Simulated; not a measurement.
# MnSe (Fm-3m): from the first guess to the electronic structure

Aim: bring MnSe (Fm-3m) to zero pressure, then compute its bands, density of states and charges.

The COD entry's cell or inner coordinates are ideal or old and differ from later refinements, so a difference from it is no clean test against experiment.

Computed with an electronic-structure code (DFT PBE, scalar-relativistic, plane waves, PAW, unless a step's input says otherwise).

Spin polarisation is switched off on purpose; where the compound carries moments, volume, stiffness and gap are then not the real material's.

**Experimental background.**

A printed reference work, data compilation reports, for a bulk crystal of MnSe: lattice constant a 5.464 Å.

How close the calculation comes is told below.

## Step 1: The structure to begin with

The structure is cubic, space group Fm-3m (No. 225). Conventional cell: a = 5.440 Å, b = 5.440 Å, c = 5.440 Å, α = 90.00°, β = 90.00°, γ = 90.00°. Mn (site symmetry m-3m) has 6 Se at 2.72 Å as nearest neighbours. Around Se (site symmetry m-3m) lie 6 Mn at 2.72 Å.

Structure file:

```cif
data_structure
_symmetry_space_group_name_H-M 'P 1'
_symmetry_Int_Tables_number 1
_cell_length_a 3.8467
_cell_length_b 3.8467
_cell_length_c 3.8467
_cell_angle_alpha 60.000
_cell_angle_beta 60.000
_cell_angle_gamma 60.000
_cell_volume 40.25
loop_
_atom_site_label
_atom_site_type_symbol
_atom_site_fract_x
_atom_site_fract_y
_atom_site_fract_z
_atom_site_occupancy
Mn1 Mn 0.00000 0.00000 0.00000 1
Se1 Se 0.50000 0.50000 0.50000 1
```

## Step 2: At the starting volume

Contents of input.yaml:

```yaml
crystal:
  lattice:
    - [0.0, 2.72, 2.72]
    - [2.72, 0.0, 2.72]
    - [2.72, 2.72, 0.0]
  atoms:
    - { symbol: Mn, position: [0.0, 0.0, 0.0] }
    - { symbol: Se, position: [0.5, 0.5, 0.5] }
basis:
  ecutwfc: 420
  ecutrho_ratio: 4
kpoints:
  mp_grid: { grid: [12, 12, 12] }
hamiltonian:
  xc: pbe
scf:
  occupations: { method: gaussian, width: 0.05 }
output:
  forces: true
  stress: true
  eigenvalues: true
```

On the command line:

```
dft run input.yaml --threads 1 --pin off --max-ram 2560MiB --backend cpu --events-out ev --progress --plain --runs-dir out
```

Log (excerpt; [...] marks lines left out):

```text
Warning: RAYON_NUM_THREADS=1 ignored (pool sized by the plan → 1); use --threads N
[...]
Pseudopotentials: kind: paw
Pseudopotential: Mn, paw, valence charge 15, recommended cutoff 420 eV (normal), Mn.paw
Pseudopotential: Se, paw, valence charge 16, recommended cutoff 420 eV (normal), Se.paw
Functional definition: PBE
[...]
Crystal: 2 atoms, lattice volume = 40.247 Å³
Basis set: ecut = 420 eV, 749 PW (Γ), exchange–correlation on 54×54×54 points (8 copies of the dense FFT grid, shifted against one another)
Bands: 20, of which v1, the nominal top of the filled ones, is band 16 counted from 1 (15 counted from 0)
Symmetry: 48 space group operations
Space group: Fm-3m (ITA 225), of the structure as read, at distance tolerance 3.4e-5 Å
k-points: 72 of 1728
[...]
SCF iter   1: F=—  HF=-9366.292958 eV  |F-HF|=—  |Δ(HF+E_count)|=         —  Δρ=7.08e-4  dr2=1.22e-4  ethr=1.77e-3  ⟨swp⟩=5.0  Hψ=5817  notcnv=0
[...]
SCF iter   6: F=-9366.293432 eV  HF=-9366.293432 eV  |F-HF|=5.50e-9  |Δ(HF+E_count)|=   4.72e-9  Δρ=4.36e-6  dr2=8.44e-9  ethr=3.23e-10  ⟨swp⟩=4.7  Hψ=5271  notcnv=0
[...]
SCF converged after 6 iterations
Free energy (F): -9366.293432 eV
[...]
E sigma→0 (E₀):  -9366.283617 eV
Entropy (-TS):   -0.019628 eV (-9.814 meV/atom)
Fermi energy:    10.538393 eV
[...]
--- Forces (eV/Å), atoms counted from 1 ---
  atom   1  Mn     0.00000000    -0.00000000     0.00000000
  atom   2  Se     0.00000000    -0.00000000     0.00000000
[...]
--- Stress (GPa, compression-positive) ---
      -18.139806      -0.000000      -0.000000
       -0.000000     -18.139806       0.000000
        0.000000       0.000000     -18.139806
  P = ⅓ Tr σ = -18.1398 GPa (-181.398 kbar)
--- Band table (eV; the first three rows and the last of 72) ---
  k-point 0: bands = ["-68.3294", "-37.7183", "-37.7183", "-37.7141", "-37.7141", "-37.7141", "-37.1172", "-37.1172", "-37.1172", "-3.6977", "9.3503", "9.3503", "9.3503", "9.8015", "9.8015", "9.8015", "9.8758", "9.8758", "12.5317", "19.8403"]
[...]
```

It took 1.7 s on 1 thread of Intel Xeon Platinum 8559C (Emerald Rapids), shared host; peak memory 0.41 GiB.

In short: volume 20.124 Å³/atom, pressure -18.14 GPa, no gap.

## Step 3: Volume 18.111 Å³/atom

Edit input.yaml of step 2 so:

```diff
@@ -2,5 +2,5 @@
   lattice:
-    - [0.0, 2.72, 2.72]
-    - [2.72, 0.0, 2.72]
-    - [2.72, 2.72, 0.0]
+    - [0.0, 2.6261311261, 2.6261311261]
+    - [2.6261311261, 0.0, 2.6261311261]
+    - [2.6261311261, 2.6261311261, 0.0]
   atoms:
```

On the command line:

```
dft run input.yaml --threads 1 --pin off --max-ram 2560MiB --backend cpu --events-out ev --progress --plain --runs-dir out
```

Log (excerpt; [...] marks lines left out):

```text
Warning: RAYON_NUM_THREADS=1 ignored (pool sized by the plan → 1); use --threads N
[...]
[... 4 set-up lines as earlier in the session ...]
[...]
Crystal: 2 atoms, lattice volume = 36.223 Å³
Basis set: ecut = 420 eV, 725 PW (Γ), exchange–correlation on 50×50×50 points (8 copies of the dense FFT grid, shifted against one another)
Bands: 20, of which v1, the nominal top of the filled ones, is band 16 counted from 1 (15 counted from 0)
[... 1 set-up line as earlier in the session ...]
Space group: Fm-3m (ITA 225), of the structure as read, at distance tolerance 3.3e-5 Å
k-points: 72 of 1728
[...]
SCF iter   1: F=—  HF=-9366.707682 eV  |F-HF|=—  |Δ(HF+E_count)|=         —  Δρ=1.10e-3  dr2=2.57e-4  ethr=1.77e-3  ⟨swp⟩=5.0  Hψ=5830  notcnv=0
[...]
SCF iter   6: F=-9366.708173 eV  HF=-9366.708173 eV  |F-HF|=1.08e-9  |Δ(HF+E_count)|=   1.75e-8  Δρ=3.75e-6  dr2=5.73e-9  ethr=2.10e-10  ⟨swp⟩=2.9  Hψ=5385  notcnv=0
[...]
SCF converged after 6 iterations
Free energy (F): -9366.708173 eV
[...]
E sigma→0 (E₀):  -9366.699066 eV
Entropy (-TS):   -0.018214 eV (-9.107 meV/atom)
Fermi energy:    12.252953 eV
[...]
--- Forces (eV/Å), atoms counted from 1 ---
  atom   1  Mn    -0.00000000     0.00000000    -0.00000000
  atom   2  Se     0.00000000     0.00000000    -0.00000000
[...]
--- Stress (GPa, compression-positive) ---
      -14.333795      -0.000000       0.000000
        0.000000     -14.333795      -0.000000
        0.000000      -0.000000     -14.333795
  P = ⅓ Tr σ = -14.3338 GPa (-143.338 kbar)
--- Band table (eV; the first three rows and the last of 72) ---
  k-point 0: bands = ["-66.6323", "-36.1991", "-36.1991", "-36.1929", "-36.1929", "-36.1929", "-35.4251", "-35.4251", "-35.4251", "-2.6158", "11.0501", "11.0501", "11.0501", "11.3295", "11.3295", "11.3295", "11.4335", "11.4335", "14.9860", "21.8917"]
[...]
```

It took 1.6 s on 1 thread of Intel Xeon Platinum 8559C (Emerald Rapids), shared host; peak memory 0.4 GiB.

Read off: volume 18.111 Å³/atom, pressure -14.33 GPa, no gap.

## Step 4: Volume 16.300 Å³/atom

Edit input.yaml of step 3 so:

```diff
@@ -2,5 +2,5 @@
   lattice:
-    - [0.0, 2.6261311261, 2.6261311261]
-    - [2.6261311261, 0.0, 2.6261311261]
-    - [2.6261311261, 2.6261311261, 0.0]
+    - [0.0, 2.5355017248, 2.5355017248]
+    - [2.5355017248, 0.0, 2.5355017248]
+    - [2.5355017248, 2.5355017248, 0.0]
   atoms:
```

On the command line:

```
dft run input.yaml --threads 1 --pin off --max-ram 2560MiB --backend cpu --events-out ev --progress --plain --runs-dir out
```

Log (excerpt; [...] marks lines left out):

```text
Warning: RAYON_NUM_THREADS=1 ignored (pool sized by the plan → 1); use --threads N
[...]
[... 4 set-up lines as earlier in the session ...]
[...]
Crystal: 2 atoms, lattice volume = 32.600 Å³
Basis set: ecut = 420 eV, 609 PW (Γ), exchange–correlation on 48×48×48 points (8 copies of the dense FFT grid, shifted against one another)
Bands: 20, of which v1, the nominal top of the filled ones, is band 16 counted from 1 (15 counted from 0)
[... 1 set-up line as earlier in the session ...]
Space group: Fm-3m (ITA 225), of the structure as read, at distance tolerance 3.2e-5 Å
k-points: 72 of 1728
[...]
SCF iter   1: F=—  HF=-9366.958852 eV  |F-HF|=—  |Δ(HF+E_count)|=         —  Δρ=3.81e-3  dr2=4.58e-3  ethr=1.77e-3  ⟨swp⟩=5.0  Hψ=5872  notcnv=0
[...]
SCF iter   6: F=-9366.958682 eV  HF=-9366.958682 eV  |F-HF|=5.91e-9  |Δ(HF+E_count)|=   1.33e-9  Δρ=9.37e-6  dr2=3.04e-8  ethr=2.52e-10  ⟨swp⟩=5.3  Hψ=6089  notcnv=0
[...]
SCF converged after 6 iterations
Free energy (F): -9366.958682 eV
[...]
E sigma→0 (E₀):  -9366.950025 eV
Entropy (-TS):   -0.017314 eV (-8.657 meV/atom)
Fermi energy:    14.139445 eV
[...]
--- Forces (eV/Å), atoms counted from 1 ---
  atom   1  Mn    -0.00000000     0.00000000    -0.00000000
  atom   2  Se     0.00000000    -0.00000000    -0.00000000
[...]
--- Stress (GPa, compression-positive) ---
       -6.991646       0.000000       0.000000
       -0.000000      -6.991646       0.000000
       -0.000000      -0.000000      -6.991646
  P = ⅓ Tr σ = -6.9916 GPa (-69.916 kbar)
--- Band table (eV; the first three rows and the last of 72) ---
  k-point 0: bands = ["-64.7630", "-34.5233", "-34.5233", "-34.5144", "-34.5144", "-34.5144", "-33.5646", "-33.5646", "-33.5646", "-1.4411", "12.9479", "12.9479", "12.9479", "12.9889", "12.9889", "12.9889", "13.1351", "13.1351", "17.7688", "24.1696"]
[...]
```

It took 1.4 s on 1 thread of Intel Xeon Platinum 8559C (Emerald Rapids), shared host; peak memory 0.39 GiB.

Read off: volume 16.300 Å³/atom, pressure -6.99 GPa, metallic.

## Step 5: Stepping to 15.225 Å³/atom

Edit input.yaml of step 4 so:

```diff
@@ -2,5 +2,5 @@
   lattice:
-    - [0.0, 2.5355017248, 2.5355017248]
-    - [2.5355017248, 0.0, 2.5355017248]
-    - [2.5355017248, 2.5355017248, 0.0]
+    - [0.0, 2.4784657371, 2.4784657371]
+    - [2.4784657371, 0.0, 2.4784657371]
+    - [2.4784657371, 2.4784657371, 0.0]
   atoms:
```

On the command line:

```
dft run input.yaml --threads 1 --pin off --max-ram 2560MiB --backend cpu --events-out ev --progress --plain --runs-dir out
```

Log (excerpt; [...] marks lines left out):

```text
Warning: RAYON_NUM_THREADS=1 ignored (pool sized by the plan → 1); use --threads N
[...]
[... 4 set-up lines as earlier in the session ...]
[...]
Crystal: 2 atoms, lattice volume = 30.449 Å³
Basis set: ecut = 420 eV, 609 PW (Γ), exchange–correlation on 48×48×48 points (8 copies of the dense FFT grid, shifted against one another)
Bands: 20, of which v1, the nominal top of the filled ones, is band 16 counted from 1 (15 counted from 0)
[... 1 set-up line as earlier in the session ...]
Space group: Fm-3m (ITA 225), of the structure as read, at distance tolerance 3.1e-5 Å
k-points: 72 of 1728
[...]
SCF iter   1: F=—  HF=-9367.007570 eV  |F-HF|=—  |Δ(HF+E_count)|=         —  Δρ=6.50e-3  dr2=1.29e-2  ethr=1.77e-3  ⟨swp⟩=4.9  Hψ=5908  notcnv=0
[...]
SCF iter   6: F=-9367.006288 eV  HF=-9367.006288 eV  |F-HF|=2.10e-8  |Δ(HF+E_count)|=   1.48e-7  Δρ=1.62e-5  dr2=6.58e-8  ethr=3.23e-10  ⟨swp⟩=5.8  Hψ=6672  notcnv=0
[...]
SCF converged after 6 iterations
Free energy (F): -9367.006288 eV
[...]
E sigma→0 (E₀):  -9366.998042 eV
Entropy (-TS):   -0.016491 eV (-8.245 meV/atom)
Fermi energy:    15.461272 eV
[...]
--- Forces (eV/Å), atoms counted from 1 ---
  atom   1  Mn    -0.00000000    -0.00000000    -0.00000000
  atom   2  Se     0.00000000    -0.00000000    -0.00000000
[...]
--- Stress (GPa, compression-positive) ---
        0.385756       0.000000      -0.000000
        0.000000       0.385756      -0.000000
       -0.000000      -0.000000       0.385756
  P = ⅓ Tr σ = 0.3858 GPa (3.858 kbar)
--- Band table (eV; the first three rows and the last of 72) ---
  k-point 0: bands = ["-63.4534", "-33.3491", "-33.3491", "-33.3380", "-33.3380", "-33.3380", "-32.2627", "-32.2627", "-32.2627", "-0.6240", "14.1390", "14.1390", "14.1390", "14.2930", "14.2930", "14.2930", "14.3205", "14.3205", "19.7600", "25.7587"]
[...]
```

It took 1.4 s on 1 thread of Intel Xeon Platinum 8559C (Emerald Rapids), shared host; peak memory 0.4 GiB.

This gives: volume 15.225 Å³/atom, pressure 0.39 GPa, no gap.

## Step 6: Stepping to 15.272 Å³/atom

Edit input.yaml of step 5 so:

```diff
@@ -2,5 +2,5 @@
   lattice:
-    - [0.0, 2.4784657371, 2.4784657371]
-    - [2.4784657371, 0.0, 2.4784657371]
-    - [2.4784657371, 2.4784657371, 0.0]
+    - [0.0, 2.4810235067, 2.4810235067]
+    - [2.4810235067, 0.0, 2.4810235067]
+    - [2.4810235067, 2.4810235067, 0.0]
   atoms:
```

On the command line:

```
dft run input.yaml --threads 1 --pin off --max-ram 2560MiB --backend cpu --events-out ev --progress --plain --runs-dir out
```

Log (excerpt; [...] marks lines left out):

```text
Warning: RAYON_NUM_THREADS=1 ignored (pool sized by the plan → 1); use --threads N
[...]
[... 4 set-up lines as earlier in the session ...]
[...]
Crystal: 2 atoms, lattice volume = 30.544 Å³
Basis set: ecut = 420 eV, 609 PW (Γ), exchange–correlation on 48×48×48 points (8 copies of the dense FFT grid, shifted against one another)
Bands: 20, of which v1, the nominal top of the filled ones, is band 16 counted from 1 (15 counted from 0)
[... 2 set-up lines as earlier in the session ...]
k-points: 72 of 1728
[...]
SCF iter   1: F=—  HF=-9367.007611 eV  |F-HF|=—  |Δ(HF+E_count)|=         —  Δρ=6.37e-3  dr2=1.24e-2  ethr=1.77e-3  ⟨swp⟩=4.8  Hψ=5884  notcnv=0
[...]
SCF iter   6: F=-9367.006401 eV  HF=-9367.006401 eV  |F-HF|=1.10e-8  |Δ(HF+E_count)|=   1.05e-7  Δρ=1.53e-5  dr2=5.65e-8  ethr=3.23e-10  ⟨swp⟩=5.8  Hψ=6648  notcnv=0
[...]
SCF converged after 6 iterations
Free energy (F): -9367.006401 eV
[...]
E sigma→0 (E₀):  -9366.998135 eV
Entropy (-TS):   -0.016533 eV (-8.266 meV/atom)
Fermi energy:    15.399571 eV
[...]
--- Forces (eV/Å), atoms counted from 1 ---
  atom   1  Mn    -0.00000000     0.00000000    -0.00000000
  atom   2  Se     0.00000000    -0.00000000     0.00000000
[...]
--- Stress (GPa, compression-positive) ---
       -0.003229      -0.000000       0.000000
        0.000000      -0.003229      -0.000000
        0.000000      -0.000000      -0.003229
  P = ⅓ Tr σ = -0.0032 GPa (-0.032 kbar)
--- Band table (eV; the first three rows and the last of 72) ---
  k-point 0: bands = ["-63.5145", "-33.4041", "-33.4041", "-33.3931", "-33.3931", "-33.3931", "-32.3234", "-32.3234", "-32.3234", "-0.6621", "14.0855", "14.0855", "14.0855", "14.2299", "14.2299", "14.2299", "14.2653", "14.2653", "19.6663", "25.6978"]
[...]
```

Run time: 1.4 s. Hardware: 1 thread of Intel Xeon Platinum 8559C (Emerald Rapids), shared host; peak memory 0.4 GiB.

In short: volume 15.272 Å³/atom, pressure 0.00 GPa, metallic.

## Step 7: Pressure against volume so far

```
step  level      mesh  relaxed  volume (Å³/atom)  pressure (GPa)
   2    PBE  12×12×12  nothing            20.124          -18.14
   3    PBE  12×12×12  nothing            18.111          -14.33
   4    PBE  12×12×12  nothing            16.300           -6.99
   5    PBE  12×12×12  nothing            15.225            0.39
   6    PBE  12×12×12  nothing            15.272            0.00
```

The cell before and after:

| cell as typed | before | after | change |
| --- | --- | --- | --- |
| a (Å) | 3.847 | 3.509 | -8.8 % |
| b (Å) | 3.847 | 3.509 | -8.8 % |
| c (Å) | 3.847 | 3.509 | -8.8 % |
| volume (Å³/atom) | 20.124 | 15.272 | -24.1 % |
| shortest distance (Å) | 2.720 | 2.481 | -8.8 % |
| space group | Fm-3m | Fm-3m | same |

[end of part 1 of 2]
